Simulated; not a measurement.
# BW2: energy over volume and cell shape, part 3 of 4

How does the energy of BW2 (I4/mcm, No. 140; 6 atoms in the cell) change over two coordinates at once? A grid of runs gives the map.

DFT PBE, scalar-relativistic, plane waves, PAW.

## Step 4: Reference run

File input.yaml:

```yaml
crystal:
  lattice:
    - [-2.7899676695, 2.7899676695, 2.3951626327]
    - [2.7899676695, -2.7899676695, 2.3951626327]
    - [2.7899676695, 2.7899676695, -2.3951626327]
  atoms:
    - { symbol: B, position: [0.25, 0.25, 0.0] }
    - { symbol: B, position: [0.75, 0.75, 0.0] }
    - { symbol: W, position: [0.6701260166, 0.1701260166, 0.8402520333] }
    - { symbol: W, position: [0.1701260166, 0.3298739834, 0.5] }
    - { symbol: W, position: [0.3298739834, 0.8298739834, 0.1597479667] }
    - { symbol: W, position: [0.8298739834, 0.6701260166, 0.5] }
basis:
  ecutwfc: 520.0
kpoints:
  mp_grid: { grid: [12, 12, 12] }
hamiltonian:
  xc: pbe
  pseudopotentials: { kind: paw }
scf:
  occupations: { method: gaussian, width: 0.15 }
output:
  forces: true
  stress: true
  eigenvalues: true
  write_density: true
  write_potential: true
  elf: true
  volumetric_format: npy
```

Started as:

```
> dft run input.yaml --threads 4 --pin off --max-ram 8192MiB --backend cpu --events-out ev --progress --plain --runs-dir out
```

Standard output (excerpt; [...] marks lines left out):

```text
Warning: RAYON_NUM_THREADS=4 ignored (pool sized by the plan → 4); use --threads N
[...]
Pseudopotentials: kind: paw
Pseudopotential: B, paw, valence charge 3, recommended cutoff 420 eV (normal), B.paw
Pseudopotential: W, paw, valence charge 14, recommended cutoff 420 eV (normal), W.paw
Functional definition: PBE
[...]
Crystal: 6 atoms, lattice volume = 74.575 Å³
[...]
  atom   3  W      0.00041156     0.00041156    -0.00000000
  atom   4  W     -0.00041156     0.00041156     0.00000000
  atom   5  W     -0.00041156    -0.00041156    -0.00000000
  atom   6  W      0.00041156    -0.00041156    -0.00000000
[...]
--- Stress (GPa, compression-positive) ---
        0.029907       0.000000      -0.000000
        0.000000       0.029907       0.000000
       -0.000000       0.000000      -0.013525
  P = ⅓ Tr σ = 0.0154 GPa (0.154 kbar)
--- Band table (eV; the first three rows and the last of 163) ---
[...]
```

It took 18 s on 4 threads of Arm Neoverse N1, shared host; peak memory 0.71 GiB.

The maps below are laid out on this run's own conventional cell (a, b, c = 5.580, 5.580, 4.790 Å).

Density in a lattice plane of the grid's cell (edges 5.58 and 5.58 Å, at 0.000 of the third edge), which holds W.

Ten even steps from ' ' (0.31 e/Å³) to '@' (5.31 e/Å³):
```
                          ..::==++==::..        
                          ::**@@@@@@##--        
                          ==%%@@##@@%%==..      
    ..--==--::            ==%%@@%%@@%%==..      
  ::++%%@@%%**::          ::++%%@@%%**::        
  ==%%@@%%@@%%==..          ..--==--::          
  ==%%@@##@@%%==..                              
  ::**@@@@@@##--                                
  ..::==++==::..                                
        ..                              ..      
                                  ..::==++==::..
                                  --##@@@@@@**::
                                ..==%%@@##@@%%==
            ::--==--..          ..==%%@@%%@@%%==
          ::**%%@@%%++::          ::**%%@@%%++::
        ..==%%@@%%@@%%==            ::--==--..  
        ..==%%@@##@@%%==                        
          --##@@@@@@**::                        
          ..::==++==::..                        
                ..              ..              
```
Columns run along the first of these edges and rows up along the second, over one cell in 24 and 20 even steps from the bottom left corner. Atoms in the plane (fractional): W at (0.17, 0.67), W at (0.33, 0.17), W at (0.83, 0.33), W at (0.67, 0.83).

ELF in the same plane.

Ten even steps from ' ' (0.08) to '@' (0.72):
```
++++++======--------==++====**##%%%%##==::--==++
++==--::::----==++++++==--**@@%%##%%@@##::::--++
--::::::::::::::==++==::--##%%--  --%%%%--..--==
::::++##%%%%**--::--==::--%%@@==  --%%%%--::--==
::**@@@@%%@@@@**::::==--::**@@@@%%@@@@**::::==--
--%%@@==  --%%%%--::--==::::++##%%%%**--::--==::
--##%%--  --%%%%--..--==--::::::::::::::==++==::
--**@@%%##%%@@##::::--++++==--::::----==++++++==
====**##%%%%**==::--==++++++++======--------==++
++==--------::::--==++++++++++==--::::--------==
==++==--------======++++++++==--::==**%%%%##**==
--==++++++==----::::--==++++--::::##@@%%##%%@@**
--::==++==::::::::::::::--==--..--%%%%--  --%%##
--::==--::--**%%%%##++::::==--::--%%%%--  ==@@%%
::--==::::**@@@@%%@@@@**::--==::::**@@@@%%@@@@**
::==--::--%%%%--  ==@@%%--::==--::--**%%%%##++::
--==--..--%%%%--  --%%##--::==++==::::::::::::::
++++--::::##@@%%##%%@@**--==++++++==----::::--==
++++==--::==##%%%%##**====++==--------======++++
++++++==--::::--------==++==--------::::--==++++
```
Columns run along the first of these edges and rows up along the second, over one cell in 24 and 20 even steps from the bottom left corner. Atoms in the plane (fractional): W at (0.17, 0.67), W at (0.33, 0.17), W at (0.83, 0.33), W at (0.67, 0.83).

Both are smooth fields of the valence electrons: close to the nuclei they are not physical.

Outside the cores ELF peaks at 0.73 beside B, off the lines to its neighbours, 0.8 Å from B; 0.49 between the atoms, 1.8 Å from W; 0.45 on the W–W line, 1.3 Å from W.

## Step 5: The grid

The energy is mapped over volume and the cell's shape.

First coordinate, volume per atom: 7 values from 10.94 to 13.92 Å³. Second coordinate, c/a of the conventional cell: 7 values from 0.792 to 0.930.

Nothing else is relaxed (fractional coordinates fixed). Energies count from the relaxed crystal. Points are written as (first, second).

Below, 8 of the grid's runs; all are launched alike.

## Step 6: The run at (12.93 Å³, 0.836)

File input.yaml:

```yaml
crystal:
  lattice:
    - [-2.8518960727, 2.8518960727, 2.3838999272]
    - [2.8518960727, -2.8518960727, 2.3838999272]
    - [2.8518960727, 2.8518960727, -2.3838999272]
  atoms:
    - { symbol: B, position: [0.25, 0.25, 0.0] }
    - { symbol: B, position: [0.75, 0.75, 0.0] }
    - { symbol: W, position: [0.6701260166, 0.1701260166, 0.8402520332] }
    - { symbol: W, position: [0.1701260166, 0.3298739834, 0.5] }
    - { symbol: W, position: [0.3298739834, 0.8298739834, 0.1597479667] }
    - { symbol: W, position: [0.8298739834, 0.6701260166, 0.5] }
basis:
  ecutwfc: 520.0
kpoints:
  mp_grid: { grid: [12, 12, 12] }
hamiltonian:
  xc: pbe
  pseudopotentials: { kind: paw }
scf:
  occupations: { method: gaussian, width: 0.15 }
output:
  forces: true
  stress: true
  eigenvalues: true
```

Started as:

```
> dft run input.yaml --threads 4 --pin off --max-ram 8192MiB --backend cpu --events-out ev --progress --plain --runs-dir out
```

Standard output (excerpt; [...] marks lines left out):

```text
Warning: RAYON_NUM_THREADS=4 ignored (pool sized by the plan → 4); use --threads N
[...]
Pseudopotentials: kind: paw
Pseudopotential: B, paw, valence charge 3, recommended cutoff 420 eV (normal), B.paw
Pseudopotential: W, paw, valence charge 14, recommended cutoff 420 eV (normal), W.paw
Functional definition: PBE
[...]
Crystal: 6 atoms, lattice volume = 77.556 Å³
[...]
  atom   3  W     -0.01180634    -0.01180634    -0.00000000
  atom   4  W      0.01180634    -0.01180634     0.00000000
  atom   5  W      0.01180634     0.01180634     0.00000000
  atom   6  W     -0.01180634     0.01180634    -0.00000000
[...]
--- Stress (GPa, compression-positive) ---
      -14.065745       0.000000      -0.000000
        0.000000     -14.065745       0.000000
       -0.000000       0.000000      -7.033623
  P = ⅓ Tr σ = -11.7217 GPa (-117.217 kbar)
--- Band table (eV; the first three rows and the last of 163) ---
[...]
```

It took 15 s on 4 threads of Arm Neoverse N1, shared host; peak memory 0.72 GiB.

That is 24 meV/atom from the zero.

## Step 7: Changing settings: hubbard.sites [{species: W, l: d, u_eff: 3.0}], hubbard.double_counting fll, ecutwfc left out

input.yaml: that of step 6 with these lines changed.

```diff
@@ -12,4 +12,2 @@
     - { symbol: W, position: [0.8298739834, 0.6701260166, 0.5] }
-basis:
-  ecutwfc: 520.0
 kpoints:
@@ -19,2 +17,3 @@
   pseudopotentials: { kind: paw }
+  hubbard: { sites: [{ species: W, l: d, u_eff: 3.0 }], double_counting: fll }
 scf:
@@ -23,3 +22,3 @@
   forces: true
+  eigenvalues: true
   stress: true
-  eigenvalues: true
```

Started as:

```
> dft run input.yaml --threads 4 --pin off --max-ram 8192MiB --backend cpu --events-out ev --progress --plain --runs-dir out
```

Standard output (excerpt; [...] marks lines left out):

```text
Warning: RAYON_NUM_THREADS=4 ignored (pool sized by the plan → 4); use --threads N
B: projections on atomic orbitals take those of the free atom [He] 2s2 2p1, of charge +0.00 (hamiltonian.pseudopotentials.projection_atoms); the dataset's partial waves leave at most 3.0e-9 of an orbital's norm unspanned inside its sphere
[...]
  atom   3  W      0.03973082     0.03973082    -0.00000000
  atom   4  W     -0.03973082     0.03973082     0.00000000
  atom   5  W     -0.03973082    -0.03973082    -0.00000000
  atom   6  W      0.03973082    -0.03973082    -0.00000000
[...]
--- Stress (GPa, compression-positive) ---
      -13.755601       0.000000      -0.000000
        0.000000     -13.755601       0.000000
       -0.000000       0.000000      -5.442218
  P = ⅓ Tr σ = -10.9845 GPa (-109.845 kbar)
--- Band table (eV; the first three rows and the last of 163) ---
[...]
Occupation matrices written to <dir>
```

Run time: 21 s. Hardware: 4 threads of Arm Neoverse N1, shared host; peak memory 0.98 GiB.

| run | ending | energy change | pressure (GPa) | gap (eV) | force (eV/Å) | cycles | time |
| --- | --- | --- | --- | --- | --- | --- | --- |
| step 6 | converged | 0 | -11.7 | 0.00 | 0.02 | 6 | 15 s |
| variant | converged | +2.47 eV/atom (U changed: no physical gain or loss) | -11.0 | 0.00 | 0.06 | 8 | 21 s |

Changing the Hubbard U and cutoff moves the energy by +2.47 eV/atom, and the pressure goes from -11.7 to -11.0 GPa and the largest force goes from 0.02 to 0.06 eV/Å. The U term adds an energy of its own, so the shift says nothing about which run is better. Cost: 8 SCF cycles against 6, 21 s against 15 s.

## Step 8: Grid point (10.94 Å³, 0.930)

input.yaml: that of step 6 with these lines changed.

```diff
@@ -2,5 +2,5 @@
   lattice:
-    - [-2.8518960727, 2.8518960727, 2.3838999272]
-    - [2.8518960727, -2.8518960727, 2.3838999272]
-    - [2.8518960727, 2.8518960727, -2.3838999272]
+    - [-2.6030606135, 2.6030606135, 2.4213669826]
+    - [2.6030606135, -2.6030606135, 2.4213669826]
+    - [2.6030606135, 2.6030606135, -2.4213669826]
   atoms:
```

Started as:

```
> dft run input.yaml --threads 4 --pin off --max-ram 8192MiB --backend cpu --events-out ev --progress --plain --runs-dir out
```

Standard output (excerpt; [...] marks lines left out):

```text
Warning: RAYON_NUM_THREADS=4 ignored (pool sized by the plan → 4); use --threads N
[...]
Pseudopotentials: kind: paw
Pseudopotential: B, paw, valence charge 3, recommended cutoff 420 eV (normal), B.paw
Pseudopotential: W, paw, valence charge 14, recommended cutoff 420 eV (normal), W.paw
Functional definition: PBE
[...]
Crystal: 6 atoms, lattice volume = 65.628 Å³
[...]
  atom   3  W      0.27175346     0.27175346     0.00000000
  atom   4  W     -0.27175346     0.27175346    -0.00000000
  atom   5  W     -0.27175346    -0.27175346     0.00000000
  atom   6  W      0.27175346    -0.27175346    -0.00000000
[...]
--- Stress (GPa, compression-positive) ---
       65.206060      -0.000000       0.000000
       -0.000000      65.206060      -0.000000
        0.000000      -0.000000      36.746373
  P = ⅓ Tr σ = 55.7195 GPa (557.195 kbar)
--- Band table (eV; the first three rows and the last of 163) ---
[...]
```

Wall time 14 s (4 threads of Arm Neoverse N1, shared host); peak memory 0.67 GiB.

That is 284 meV/atom from the zero.

## Step 9: Point (11.93 Å³, 0.836)

input.yaml: that of step 8 with these lines changed.

```diff
@@ -2,5 +2,5 @@
   lattice:
-    - [-2.6030606135, 2.6030606135, 2.4213669826]
-    - [2.6030606135, -2.6030606135, 2.4213669826]
-    - [2.6030606135, 2.6030606135, -2.4213669826]
+    - [-2.7768349031, 2.7768349031, 2.3211562955]
+    - [2.7768349031, -2.7768349031, 2.3211562955]
+    - [2.7768349031, 2.7768349031, -2.3211562955]
   atoms:
```

Started as:

```
> dft run input.yaml --threads 4 --pin off --max-ram 8192MiB --backend cpu --events-out ev --progress --plain --runs-dir out
```

Standard output (excerpt; [...] marks lines left out):

```text
[...]
SCF converged after 6 iterations
Free energy (F): -41852.564873 eV
[...]
E sigma→0 (E₀):  -41852.546001 eV
Entropy (-TS):   -0.037743 eV (-6.291 meV/atom)
Fermi energy:    22.425743 eV
[...]
--- Forces (eV/Å), atoms counted from 1 ---
  atom   1  B      0.00000000     0.00000000     0.00000000
  atom   2  B      0.00000000     0.00000000     0.00000000
  atom   3  W     -0.13503745    -0.13503745     0.00000000
  atom   4  W      0.13503745    -0.13503745    -0.00000000
  atom   5  W      0.13503745     0.13503745     0.00000000
  atom   6  W     -0.13503745     0.13503745    -0.00000000
[...]
--- Stress (GPa, compression-positive) ---
       11.818853       0.000000      -0.000000
        0.000000      11.818853       0.000000
        0.000000       0.000000      21.019227
  P = ⅓ Tr σ = 14.8856 GPa (148.856 kbar)
--- Band table (eV; the first three rows and the last of 163) ---
[...]
```

Wall time 16 s (4 threads of Arm Neoverse N1, shared host); peak memory 0.69 GiB.

Energy on the map's scale: 28 meV/atom.

## Step 10: Grid point (10.94 Å³, 0.836)

input.yaml: that of step 9 with these lines changed.

```diff
@@ -2,5 +2,5 @@
   lattice:
-    - [-2.7768349031, 2.7768349031, 2.3211562955]
-    - [2.7768349031, -2.7768349031, 2.3211562955]
-    - [2.7768349031, 2.7768349031, -2.3211562955]
+    - [-2.6974803163, 2.6974803163, 2.2548237964]
+    - [2.6974803163, -2.6974803163, 2.2548237964]
+    - [2.6974803163, 2.6974803163, -2.2548237964]
   atoms:
```

Started as:

```
> dft run input.yaml --threads 4 --pin off --max-ram 8192MiB --backend cpu --events-out ev --progress --plain --runs-dir out
```

Standard output (excerpt; [...] marks lines left out):

```text
Warning: RAYON_NUM_THREADS=4 ignored (pool sized by the plan → 4); use --threads N
[...]
Pseudopotentials: kind: paw
Pseudopotential: B, paw, valence charge 3, recommended cutoff 420 eV (normal), B.paw
Pseudopotential: W, paw, valence charge 14, recommended cutoff 420 eV (normal), W.paw
Functional definition: PBE
[...]
Crystal: 6 atoms, lattice volume = 65.628 Å³
[...]
  atom   3  W     -0.30224726    -0.30224726     0.00000000
  atom   4  W      0.30224726    -0.30224726    -0.00000000
  atom   5  W      0.30224726     0.30224726     0.00000000
  atom   6  W     -0.30224726     0.30224726    -0.00000000
[...]
--- Stress (GPa, compression-positive) ---
       50.965722       0.000000      -0.000000
        0.000000      50.965722      -0.000000
       -0.000000       0.000000      63.309967
  P = ⅓ Tr σ = 55.0805 GPa (550.805 kbar)
--- Band table (eV; the first three rows and the last of 163) ---
[...]
```

Run time: 14 s. Hardware: 4 threads of Arm Neoverse N1, shared host; peak memory 0.66 GiB.

Energy on the map's scale: 236 meV/atom.

(Continued in part 4 of 4.)
